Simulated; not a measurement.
**TaSi2: a relaxation**

Aim: relax the cell and atoms of TaSi2.

The COD entry's cell or inner coordinates are ideal or old and differ from later refinements, so a difference from it is no clean test against experiment.

Method: DFT PBE, scalar-relativistic, plane waves, PAW.

## (1) The structure to begin with

Symmetry: P6_222, No. 180, hexagonal system. Conventional cell: a = 4.780 Å, b = 4.780 Å, c = 6.564 Å, α = 90.00°, β = 90.00°, γ = 120.00°. Ta (site symmetry 222) has 10 Si at 2.59 to 2.76 Å as nearest neighbours. Around Si (site symmetry 2) lie 5 Si at 2.59 to 2.76 Å and 5 Ta at 2.59 to 2.76 Å.

Structure file:

```cif
data_structure
_symmetry_space_group_name_H-M 'P6_222'
_symmetry_Int_Tables_number 180
_cell_length_a 4.7800
_cell_length_b 4.7800
_cell_length_c 6.5640
_cell_angle_alpha 90.000
_cell_angle_beta 90.000
_cell_angle_gamma 120.000
_cell_volume 129.88
loop_
_atom_site_label
_atom_site_type_symbol
_atom_site_symmetry_multiplicity
_atom_site_Wyckoff_symbol
_atom_site_fract_x
_atom_site_fract_y
_atom_site_fract_z
_atom_site_occupancy
Ta1 Ta 3 d 0.50000 0.00000 0.50000 1
Si1 Si 6 j 0.16665 0.33330 0.50000 1
```

The structure comes from the Crystallography Open Database.

(A quick probe on a coarse mesh, which set the mesh and smearing, is not shown.)

## (3) Rough relaxation on the coarse mesh

Input file input.yaml:

```yaml
crystal:
  lattice:
    - [4.7799993808, 0.0, 0.0]
    - [-2.3899996904, 4.1396008938, 0.0]
    - [0.0, 0.0, 6.564]
  atoms:
    - { symbol: Ta, position: [0.5, 0.0, 0.5] }
    - { symbol: Ta, position: [0.5, 0.5, 0.8333333333] }
    - { symbol: Ta, position: [0.0, 0.5, 0.1666666667] }
    - { symbol: Si, position: [0.16665, 0.3333, 0.5] }
    - { symbol: Si, position: [0.83335, 0.16665, 0.8333333333] }
    - { symbol: Si, position: [0.6667, 0.83335, 0.1666666667] }
    - { symbol: Si, position: [0.83335, 0.6667, 0.5] }
    - { symbol: Si, position: [0.16665, 0.83335, 0.8333333333] }
    - { symbol: Si, position: [0.3333, 0.16665, 0.1666666667] }
basis:
  ecutwfc: 420
kpoints:
  mp_grid: { grid: [6, 6, 4] }
hamiltonian:
  xc: pbe
scf:
  occupations: { method: gaussian, width: 0.1 }
output:
  forces: true
  stress: true
  eigenvalues: true
relax:
  adjacent_minimum: "off"
  f_tol: 0.05
  max_steps: 80
  cell: { stress_tol: 0.5 }
```

Further runs follow: relaxing cell and atoms.

What does the calculation give? Wanted: relaxed cell; volume; formation energy; gap on the mesh.

As calculated:

```
                                                               quantity                                                                       value
                                                           relaxed cell  a = 4.805 Å, b = 4.805 Å, c = 6.599 Å, α = 90.00°, β = 90.00°, γ = 120.00°
                                                   space group (0.01 Å)                                                            P6_222 (No. 180)
                                                                 volume                                                               14.66 Å³/atom
formation energy (elements from runs with the same settings, not shown)                                                               -0.48 eV/atom
                                                        gap on the mesh                                                                none (metal)
```

Relaxation raised the volume by 1.6 %. PBE usually gives cells somewhat too large. Measured lattice constant a of TaSi2: 4.7835 Å (a printed reference work, monograph). This calculation gives 4.805 Å (+0.5 %). Measured lattice constant c of TaSi2: 6.5698 Å (a printed reference work, monograph). This calculation gives 6.599 Å (+0.4 %). That is the cell relaxed with PBE, without thermal expansion or zero-point motion. The runs treat Ta without spin-orbit coupling.

**Sources of the measured values.**

From a printed reference work, monograph, for a bulk crystal of TaSi2: lattice constant a 4.7835 Å; lattice constant c 6.5698 Å.

Wall time of the runs with 9 atoms in the input: PBE single point, 2.2 s; PBE cell relaxation (2 runs), 11 to 35 s each. They ran on 2 threads of Intel Xeon 6975P-C (Granite Rapids). Launch command: `dft run input.yaml --threads 2 --pin off --max-ram 5120MiB --backend cpu --events-out ev --progress --plain --runs-dir out`. Each time covers all that its run computed. The hosts were shared with other jobs. The program was a development build.
